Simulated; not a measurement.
# BPO4: straining the crystal, uniaxial strain along a, part 4 of 4

Aim: apply uniaxial strain along a to BPO4 from -3 to +3 %, where the lengths of b and c and the atoms relax, the angles are held, and follow energy, stress and any gap.

DFT PBE, scalar-relativistic, plane waves, PAW. The steps go on from the part before.

### 8 Strain -3.0 %

Contents of input.yaml:

```yaml
crystal:
  lattice:
    - [4.3024694598, 0.0, 0.0]
    - [0.0, 4.468802042, 0.0]
    - [0.0, 0.0, 6.7580268151]
  atoms:
    - { symbol: B, position: [0.5, 0.0, 0.2502656493] }
    - { symbol: B, position: [0.0, 0.5, 0.7502656493] }
    - { symbol: P, position: [0.0, 0.0, -0.0004158526] }
    - { symbol: P, position: [0.5, 0.5, 0.4995841474] }
    - { symbol: O, position: [0.259038861, 0.1352779047, 0.127006276] }
    - { symbol: O, position: [0.6355334929, 0.2410857234, 0.3730688257] }
    - { symbol: O, position: [0.740961139, 0.8647220953, 0.127006276] }
    - { symbol: O, position: [0.3644665071, 0.7589142766, 0.3730688257] }
    - { symbol: O, position: [0.759038861, 0.6352779047, 0.627006276] }
    - { symbol: O, position: [0.1355334929, 0.7410857234, 0.8730688257] }
    - { symbol: O, position: [0.240961139, 0.3647220953, 0.627006276] }
    - { symbol: O, position: [0.8644665071, 0.2589142766, 0.8730688257] }
basis:
  ecutwfc: 420
kpoints:
  mp_grid: { grid: [6, 6, 4] }
hamiltonian:
  xc: pbe
scf:
  occupations: { method: gaussian, width: 0.02 }
output:
  forces: true
  stress: true
  eigenvalues: true
relax:
  adjacent_minimum: "off"
  f_tol: 0.008
  max_steps: 40
  cell: { stress_tol: 0.015, fix: [a, angles] }
```

Launch:

```sh
dft run input.yaml --threads 1 --pin off --max-ram 2560MiB --backend cpu --events-out ev --progress --plain --runs-dir out
```

Log:

```text
Warning: RAYON_NUM_THREADS=1 ignored (pool sized by the plan → 1); use --threads N
Engine: dft, x86_64-unknown-linux-gnu
Pseudopotentials: kind: paw
Pseudopotential: B, paw, valence charge 3, recommended cutoff 420 eV (normal), B.paw
Pseudopotential: P, paw, valence charge 5, recommended cutoff 420 eV (normal), P.paw
Pseudopotential: O, paw, valence charge 6, recommended cutoff 420 eV (normal), O.paw
Functional definition: PBE
  parameter kappa = 0.804
  parameter beta = 0.06672455060314922
  exchange = pbe_x(kappa = kappa, mu = beta*pi^2/3)
  correlation = pbe_c(beta = beta)
Crystal: 12 atoms, lattice volume = 129.936 Å³
Basis set: ecut = 420 eV, 2559 PW (Γ), exchange–correlation on 60×60×96 points (8 copies of the dense FFT grid, shifted against one another)
Bands: 44, of which v1, the nominal top of the filled ones, is band 32 counted from 1 (31 counted from 0)
Symmetry: 4 space group operations
Space group: C2 (ITA 5), of the structure as read, at distance tolerance 5.1e-5 Å
k-points: 60 of 144 (time reversal used)
Non-local potential: B, projectors of the file, l = 0: 2, l = 1: 2, l = 2: 1
Non-local potential: P, projectors of the file, l = 0: 2, l = 1: 2, l = 2: 2
Non-local potential: O, projectors of the file, l = 0: 2, l = 1: 2, l = 2: 1
PAW form: soft (Blöchl's): semilocal exchange-correlation on the pseudo side does not see the compensation charge
PAW one-centre angular grid: B, 110 points (default); XC on 64 Gauss nodes
PAW one-centre angular grid: P, 110 points (default); XC on 64 Gauss nodes
PAW one-centre angular grid: O, 110 points (default); XC on 64 Gauss nodes
Initial density: superposition of atomic densities (neutral atoms: chi_scale 0, normalization atom), corrected by the library's trained network
Initial wavefunctions: pseudopotential atomic-orbital guess
Functional: x = pbe(κ = 0.804, μ = 0.2195149727645171), c = pbe(β = 0.06672455060314922)
SCF iter   1: F=—  HF=-6370.222501 eV  |F-HF|=—  |Δ(HF+E_count)|=         —  Δρ=1.68e-3  dr2=9.97e-4  ethr=1.77e-3  ⟨swp⟩=8.6  Hψ=14903  notcnv=0  defer=50
preconditioner: auto → Resta (q_TF=auto, 2.425 Å⁻¹)  ε∞=3.1  [insulator: Δε(μ)=7.204 eV  Ē_g=17.929 eV  σ=0.020 eV  W_gap=1.00  n_scr=36 (ndim 8)  ℏωp=26.1 eV  f_vac=0.144  D(μ)=0.00/eV (n_scr^D=0)  ε∞_Penn≈3.1]
SCF iter   2: F=—  HF=-6370.226022 eV  |F-HF|=—  |Δ(HF+E_count)|=   3.52e-3  Δρ=9.92e-4  dr2=4.54e-4  ethr=1.56e-6  ⟨swp⟩=3.1  Hψ=6834  notcnv=0  defer=240
SCF iter   3: F=—  HF=-6370.226948 eV  |F-HF|=—  |Δ(HF+E_count)|=   9.26e-4  Δρ=2.89e-4  dr2=4.28e-5  ethr=7.10e-7  ⟨swp⟩=2.0  Hψ=3908  notcnv=0  defer=240
SCF iter   4: F=—  HF=-6370.226774 eV  |F-HF|=—  |Δ(HF+E_count)|=   1.74e-4  Δρ=8.40e-5  dr2=7.51e-6  ethr=6.68e-8  ⟨swp⟩=2.0  Hψ=4298  notcnv=0  defer=240
SCF iter   5: F=—  HF=-6370.226776 eV  |F-HF|=—  |Δ(HF+E_count)|=   1.55e-6  Δρ=4.71e-5  dr2=2.11e-6  ethr=1.17e-8  ⟨swp⟩=2.0  Hψ=3769  notcnv=0  defer=240
SCF iter   6: F=—  HF=-6370.226776 eV  |F-HF|=—  |Δ(HF+E_count)|=   8.47e-8  Δρ=1.56e-5  dr2=2.48e-7  ethr=3.30e-9  ⟨swp⟩=2.0  Hψ=3887  notcnv=0  defer=240
SCF iter   7: F=-6370.226776 eV  HF=-6370.226776 eV  |F-HF|=4.08e-9  |Δ(HF+E_count)|=   7.58e-8  Δρ=2.70e-6  dr2=8.49e-9  ethr=1.56e-10  ⟨swp⟩=15.7  Hψ=14247  notcnv=0
SCF 1 converged in 7 iterations: F = -6370.226776 eV  dr2 = 8.49e-9
relax step   1: F+E_penalty+E_count = -6370.22677596 eV  Δ(F+E_penalty+E_count) = +0.000e0 eV  max|allowed force component| = 9.194e-1 eV/Å  Δτ_max = 0.0000 Å  P = +1.623 GPa  Ω = 129.936 Å³  fix = [a, alpha, beta, gamma]  reactions: a +6.757 GPa; gamma -1.044 GPa/rad  (7 SCF iters, dr2 threshold 1.00e-7 eV, accepted)
[... 12 lines left out ...]
relax step   2: F+E_penalty+E_count = -6370.25091153 eV  Δ(F+E_penalty+E_count) = -2.414e-2 eV  max|allowed force component| = 5.516e-1 eV/Å  Δτ_max = 0.0067 Å  P = +1.640 GPa  Ω = 129.395 Å³  energy of the carried Pulay correction = +2.566e-3 eV  fix = [a, alpha, beta, gamma]  reactions: a +5.767 GPa; gamma -0.663 GPa/rad  (5 SCF iters, dr2 threshold 1.20e-6 eV, accepted)
[... 10 lines left out ...]
relax step   3: F+E_penalty+E_count = -6370.26831580 eV  Δ(F+E_penalty+E_count) = -1.740e-2 eV  max|allowed force component| = 3.631e-2 eV/Å  Δτ_max = 0.0132 Å  P = +1.274 GPa  Ω = 128.618 Å³  energy of the carried Pulay correction = +6.278e-3 eV  fix = [a, alpha, beta, gamma]  reactions: a +3.880 GPa; gamma +0.028 GPa/rad  (5 SCF iters, dr2 threshold 1.20e-6 eV, accepted)
[... 9 lines left out ...]
relax step   4: F+E_penalty+E_count = -6370.27000326 eV  Δ(F+E_penalty+E_count) = -1.687e-3 eV  max|allowed force component| = 2.199e-2 eV/Å  Δτ_max = 0.0029 Å  P = +1.311 GPa  Ω = 128.372 Å³  energy of the carried Pulay correction = +7.455e-3 eV  fix = [a, alpha, beta, gamma]  reactions: a +3.792 GPa; gamma +0.007 GPa/rad  (5 SCF iters, dr2 threshold 8.24e-8 eV, accepted)
[... 10 lines left out ...]
relax step   5: F+E_penalty+E_count = -6370.27051392 eV  Δ(F+E_penalty+E_count) = -5.107e-4 eV  max|allowed force component| = 5.244e-3 eV/Å  Δτ_max = 0.0022 Å  P = +1.199 GPa  Ω = 128.295 Å³  energy of the carried Pulay correction = +7.827e-3 eV  fix = [a, alpha, beta, gamma]  reactions: a +3.660 GPa; gamma +0.013 GPa/rad  (5 SCF iters, dr2 threshold 7.01e-8 eV, accepted)
[... 9 lines left out ...]
relax step   6: F+E_penalty+E_count = -6370.27066217 eV  Δ(F+E_penalty+E_count) = -1.483e-4 eV  max|allowed force component| = 7.654e-4 eV/Å  Δτ_max = 0.0005 Å  P = +1.234 GPa  Ω = 128.267 Å³  energy of the carried Pulay correction = +7.960e-3 eV  fix = [a, alpha, beta, gamma]  reactions: a +3.696 GPa; gamma +0.006 GPa/rad  (5 SCF iters, dr2 threshold 6.82e-9 eV, accepted)
Step cancelled. What follows is not a result of the run: it is the report of the last solve that finished, which converged after 5 SCF iterations.
Free energy (F): -6370.270662 eV
Harris-Foulkes:  -6370.270662 eV  (|F-HF|=4.59e-10)
Internal energy: -6370.270662 eV  (E = F + TS)
E sigma→0 (E₀):  -6370.270662 eV
Fermi energy:    6.401764 eV
--- Per-component energies (eV) ---
  E_band       = -291.437794
  E_kinetic    = 1676.520408
  E_local      = -3982.265302  (includes V_loc(G=0)·N_el)
  E_nonlocal   = 467.411150
  E_hartree    = 1407.837789
  E_xc         = -780.322698
  E_vxc        = -954.881895  (∫ρ·V_xc dr)
  E_paw        = -2566.758351  (= ΣΔE_a)
  E_vpaw       = -313.917508  (= ΣTr[D̂ρ^β])
  E_aug_tail   = 0.020194  (compensation charges beyond the density's cutoff)
  E_ewald      = -2592.713852
  E_smearing   = -0.000000  (= −TS)
  E_closure    = -0.000000  (closes the sum)
  Σ components = -6370.270662   (vs F -6370.270662, Δ=0.00e0)
--- Forces (eV/Å), atoms counted from 1 ---
  atom   1  B      0.00000000    -0.00000000    -0.00014383
  atom   2  B      0.00000000    -0.00000000    -0.00014383
  atom   3  P      0.00000000     0.00000000     0.00030257
  atom   4  P      0.00000000     0.00000000     0.00030257
  atom   5  O     -0.00076540     0.00008924     0.00020218
  atom   6  O      0.00001065     0.00042722    -0.00028148
  atom   7  O      0.00076540    -0.00008924     0.00020218
  atom   8  O     -0.00001065    -0.00042722    -0.00028148
  atom   9  O     -0.00076540     0.00008924     0.00020218
  atom  10  O      0.00001065     0.00042722    -0.00028148
  atom  11  O      0.00076540    -0.00008924     0.00020218
  atom  12  O     -0.00001065    -0.00042722    -0.00028148
  max |Σ_I F_I| component: 2.81e-7 eV/Å
--- Stress (GPa, compression-positive) ---
        2.927009      -0.006182       0.000000
       -0.006147      -0.767719       0.000000
        0.000000       0.000000      -0.766435
  P = ⅓ Tr σ = 0.4643 GPa (4.643 kbar)
--- Band table (eV; the first three rows and the last of 60) ---
  k-point 0: bands = ["-18.2769", "-17.3440", "-16.4034", "-15.1368", "-15.0513", "-15.0133", "-14.9890", "-14.8663", "-8.0095", "-5.6111", "-5.1641", "-4.1988", "-4.1544", "-3.5807", "-3.3098", "-3.1995", "-0.4764", "-0.2229", "0.1437", "0.4099", "0.4432", "0.4689", "0.5976", "0.7667", "1.0494", "1.5076", "1.6218", "1.6579", "2.4806", "2.5221", "2.7117", "2.7730", "10.0305", "11.2291", "12.0914", "12.2647", "12.4611", "12.7356", "13.1634", "13.3393", "14.6097", "15.3974", "16.3359", "16.4604"]
[... 3 lines left out ...]
End of that report.
Error: SIGTERM received: cancelled by the caller after 6 completed ionic steps
```

Run time: 2.8 min. Hardware: 1 thread of Intel Xeon Platinum 8488C (Sapphire Rapids), shared host.

Time ran out before the run ended; nothing from it is used below.

### 9 Strain +3.0 %

Contents of input.yaml:

```yaml
crystal:
  lattice:
    - [4.5686015914, 0.0, 0.0]
    - [0.0, 4.4022690092, 0.0]
    - [0.0, 0.0, 6.6574110312]
  atoms:
    - { symbol: B, position: [0.5, 0.0, 0.2497370083] }
    - { symbol: B, position: [0.0, 0.5, 0.7497370083] }
    - { symbol: P, position: [0.0, 0.0, 0.0004181515] }
    - { symbol: P, position: [0.5, 0.5, 0.5004181515] }
    - { symbol: O, position: [0.2586616316, 0.1298657705, 0.1268916475] }
    - { symbol: O, position: [0.62963076, 0.2412029051, 0.3730307726] }
    - { symbol: O, position: [0.7413383684, 0.8701342295, 0.1268916475] }
    - { symbol: O, position: [0.37036924, 0.7587970949, 0.3730307726] }
    - { symbol: O, position: [0.7586616316, 0.6298657705, 0.6268916475] }
    - { symbol: O, position: [0.12963076, 0.7412029051, 0.8730307726] }
    - { symbol: O, position: [0.2413383684, 0.3701342295, 0.6268916475] }
    - { symbol: O, position: [0.87036924, 0.2587970949, 0.8730307726] }
basis:
  ecutwfc: 420
kpoints:
  mp_grid: { grid: [6, 6, 4] }
hamiltonian:
  xc: pbe
scf:
  occupations: { method: gaussian, width: 0.02 }
output:
  forces: true
  stress: true
  eigenvalues: true
relax:
  adjacent_minimum: "off"
  f_tol: 0.008
  max_steps: 40
  cell: { stress_tol: 0.015, fix: [a, angles] }
```

Launch:

```sh
dft run input.yaml --threads 1 --pin off --max-ram 2560MiB --backend cpu --events-out ev --progress --plain --runs-dir out
```

Log:

```text
Warning: RAYON_NUM_THREADS=1 ignored (pool sized by the plan → 1); use --threads N
[... 10 set-up lines as earlier in the session ...]
Crystal: 12 atoms, lattice volume = 133.895 Å³
Basis set: ecut = 420 eV, 2643 PW (Γ), exchange–correlation on 64×60×90 points (8 copies of the dense FFT grid, shifted against one another)
Bands: 44, of which v1, the nominal top of the filled ones, is band 32 counted from 1 (31 counted from 0)
[... 2 set-up lines as earlier in the session ...]
k-points: 60 of 144 (time reversal used)
[... 10 set-up lines as earlier in the session ...]
SCF iter   1: F=—  HF=-6370.223534 eV  |F-HF|=—  |Δ(HF+E_count)|=         —  Δρ=1.67e-3  dr2=1.05e-3  ethr=1.77e-3  ⟨swp⟩=9.0  Hψ=14884  notcnv=0  defer=55
preconditioner: auto → Resta (q_TF=auto, 2.412 Å⁻¹)  ε∞=3.1  [insulator: Δε(μ)=7.077 eV  Ē_g=17.732 eV  σ=0.020 eV  W_gap=1.00  n_scr=36 (ndim 8)  ℏωp=25.7 eV  f_vac=0.160  D(μ)=0.00/eV (n_scr^D=0)  ε∞_Penn≈3.1]
SCF iter   2: F=—  HF=-6370.226333 eV  |F-HF|=—  |Δ(HF+E_count)|=   2.80e-3  Δρ=9.62e-4  dr2=4.20e-4  ethr=1.64e-6  ⟨swp⟩=3.0  Hψ=6359  notcnv=0  defer=239
SCF iter   3: F=—  HF=-6370.227385 eV  |F-HF|=—  |Δ(HF+E_count)|=   1.05e-3  Δρ=2.49e-4  dr2=6.50e-5  ethr=6.57e-7  ⟨swp⟩=2.0  Hψ=4270  notcnv=0  defer=239
SCF iter   4: F=—  HF=-6370.227297 eV  |F-HF|=—  |Δ(HF+E_count)|=   8.73e-5  Δρ=9.87e-5  dr2=1.14e-5  ethr=1.02e-7  ⟨swp⟩=2.3  Hψ=3977  notcnv=0  defer=239
SCF iter   5: F=—  HF=-6370.227299 eV  |F-HF|=—  |Δ(HF+E_count)|=   1.80e-6  Δρ=4.53e-5  dr2=2.14e-6  ethr=1.77e-8  ⟨swp⟩=2.0  Hψ=3847  notcnv=0  defer=239
SCF iter   6: F=—  HF=-6370.227300 eV  |F-HF|=—  |Δ(HF+E_count)|=   3.60e-7  Δρ=1.30e-5  dr2=2.04e-7  ethr=3.34e-9  ⟨swp⟩=2.0  Hψ=4042  notcnv=0  defer=239
SCF iter   7: F=-6370.227300 eV  HF=-6370.227300 eV  |F-HF|=1.48e-8  |Δ(HF+E_count)|=   1.64e-7  Δρ=7.15e-6  dr2=5.17e-8  ethr=1.56e-10  ⟨swp⟩=14.1  Hψ=13840  notcnv=0
SCF 1 converged in 7 iterations: F = -6370.227300 eV  dr2 = 5.17e-8
relax step   1: F+E_penalty+E_count = -6370.22729967 eV  Δ(F+E_penalty+E_count) = +0.000e0 eV  max|allowed force component| = 8.890e-1 eV/Å  Δτ_max = 0.0000 Å  P = -1.334 GPa  Ω = 133.895 Å³  fix = [a, alpha, beta, gamma]  reactions: a -6.571 GPa; gamma +1.021 GPa/rad  (7 SCF iters, dr2 threshold 1.00e-7 eV, accepted)
[... 12 lines left out ...]
relax step   2: F+E_penalty+E_count = -6370.24572074 eV  Δ(F+E_penalty+E_count) = -1.842e-2 eV  max|allowed force component| = 5.321e-1 eV/Å  Δτ_max = 0.0062 Å  P = -1.531 GPa  Ω = 134.472 Å³  energy of the carried Pulay correction = -2.660e-3 eV  fix = [a, alpha, beta, gamma]  reactions: a -5.737 GPa; gamma +0.658 GPa/rad  (5 SCF iters, dr2 threshold 1.20e-6 eV, accepted)
[... 10 lines left out ...]
relax step   3: F+E_penalty+E_count = -6370.25579409 eV  Δ(F+E_penalty+E_count) = -1.007e-2 eV  max|allowed force component| = 4.258e-2 eV/Å  Δτ_max = 0.0134 Å  P = -1.241 GPa  Ω = 135.209 Å³  energy of the carried Pulay correction = -6.044e-3 eV  fix = [a, alpha, beta, gamma]  reactions: a -3.854 GPa; gamma -0.032 GPa/rad  (5 SCF iters, dr2 threshold 1.20e-6 eV, accepted)
[... 9 lines left out ...]
relax step   4: F+E_penalty+E_count = -6370.25511251 eV  Δ(F+E_penalty+E_count) = +6.816e-4 eV  max|allowed force component| = 2.909e-2 eV/Å  Δτ_max = 0.0030 Å  P = -1.356 GPa  Ω = 135.493 Å³  energy of the carried Pulay correction = -7.342e-3 eV  fix = [a, alpha, beta, gamma]  reactions: a -3.859 GPa; gamma -0.004 GPa/rad  (5 SCF iters, dr2 threshold 1.19e-7 eV, accepted)
[... 10 lines left out ...]
relax step   5: F+E_penalty+E_count = -6370.25474478 eV  Δ(F+E_penalty+E_count) = +3.677e-4 eV  max|allowed force component| = 1.996e-2 eV/Å  Δτ_max = 0.0046 Å  P = -1.046 GPa  Ω = 135.613 Å³  energy of the carried Pulay correction = -7.887e-3 eV  fix = [a, alpha, beta, gamma]  reactions: a -3.531 GPa; gamma -0.025 GPa/rad  (6 SCF iters, dr2 threshold 1.21e-7 eV, accepted)
Step cancelled. What follows is not a result of the run: it is the report of the last solve that finished, which converged after 6 SCF iterations.
Free energy (F): -6370.254745 eV
Harris-Foulkes:  -6370.254745 eV  (|F-HF|=8.73e-9)
Internal energy: -6370.254745 eV  (E = F + TS)
E sigma→0 (E₀):  -6370.254745 eV
Fermi energy:    5.722714 eV
--- Per-component energies (eV) ---
  E_band       = -327.075229
  E_kinetic    = 1674.267545
  E_local      = -4207.622307  (includes V_loc(G=0)·N_el)
  E_nonlocal   = 466.734952
  E_hartree    = 1503.493798
  E_xc         = -779.393335
  E_vxc        = -953.643318  (∫ρ·V_xc dr)
  E_paw        = -2566.655909  (= ΣΔE_a)
  E_vpaw       = -313.816082  (= ΣTr[D̂ρ^β])
  E_aug_tail   = 0.020410  (compensation charges beyond the density's cutoff)
  E_ewald      = -2461.099899
  E_smearing   = -0.000000  (= −TS)
  E_closure    = -0.000000  (closes the sum)
  Σ components = -6370.254745   (vs F -6370.254745, Δ=0.00e0)
--- Forces (eV/Å), atoms counted from 1 ---
  atom   1  B      0.00000000    -0.00000000    -0.00737522
  atom   2  B      0.00000000    -0.00000000    -0.00737522
  atom   3  P      0.00000000     0.00000000     0.00100337
  atom   4  P      0.00000000     0.00000000     0.00100337
  atom   5  O      0.01625619     0.01058044     0.00508851
  atom   6  O      0.01996267     0.00069117    -0.00190140
  atom   7  O     -0.01625619    -0.01058044     0.00508851
  atom   8  O     -0.01996267    -0.00069117    -0.00190140
  atom   9  O      0.01625619     0.01058044     0.00508851
  atom  10  O      0.01996267     0.00069117    -0.00190140
  atom  11  O     -0.01625619    -0.01058044     0.00508851
  atom  12  O     -0.01996267    -0.00069117    -0.00190140
  max |Σ_I F_I| component: 4.75e-6 eV/Å
--- Stress (GPa, compression-positive) ---
       -4.262170       0.024672       0.000000
        0.024680      -0.492869      -0.000000
        0.000000      -0.000000      -0.576029
  P = ⅓ Tr σ = -1.7770 GPa (-17.770 kbar)
--- Band table (eV; the first three rows and the last of 60) ---
  k-point 0: bands = ["-18.7400", "-17.8258", "-16.8538", "-15.7236", "-15.6522", "-15.5965", "-15.5895", "-15.3206", "-8.7516", "-6.2267", "-5.8313", "-4.8346", "-4.7953", "-4.1617", "-3.9667", "-3.8630", "-0.9806", "-0.7654", "-0.3939", "-0.1619", "-0.1191", "0.0539", "0.1825", "0.4122", "0.8140", "0.8679", "0.9293", "1.0370", "2.0490", "2.0697", "2.0859", "2.1450", "9.2969", "10.6569", "11.7041", "11.9061", "12.0382", "12.0760", "12.3678", "12.5510", "13.3886", "14.5413", "15.7503", "16.0705"]
[... 3 lines left out ...]
End of that report.
Error: SIGTERM received: cancelled by the caller after 5 completed ionic steps
```

Run time: 2.2 min. Hardware: 1 thread of Intel Xeon Platinum 8488C (Sapphire Rapids), shared host.

Time ran out before the run ended; nothing from it is used below.

### 10 Energy, stress and gap against strain

```tsv
strain (%)	ΔE (meV/atom)	a (Å)	b (Å)	c (Å)	σxx	σyy	σzz	gap (eV)
-1.0	0.4	4.391	4.420	6.733	1.20	-0.01	0.00	7.26
+0.0	0.0	4.436	4.436	6.708	0.00	0.00	-0.01	7.26
+1.0	0.4	4.480	4.451	6.683	-1.19	0.01	0.00	7.23
```

ΔE is over the unstrained cell. Stress in GPa, positive in compression, on the Cartesian axes of the input. Gaps are Kohn-Sham gaps over the whole zone.

### 11 Summary of results

This closing draws on all 4 parts.

| quantity | value |
| --- | --- |
| largest energy cost | 0.4 meV/atom at -1.0 % |
| (1/V) d²E/dε², innermost pair | 121 GPa |
| strain of the free axis b per applied strain | 0.35 |
| gap shift, negative and positive side | -6, -32 meV per % |

What this shows: The pair at ±1.0 % gives a curvature of 121 GPa, a rough value of Young's modulus along a, angles held; so few points cannot test it. The free axis b moves with the applied strain (factor 0.35). The gap runs from 7.26 eV at -1.0 % through 7.26 to 7.23 eV at +1.0 %.
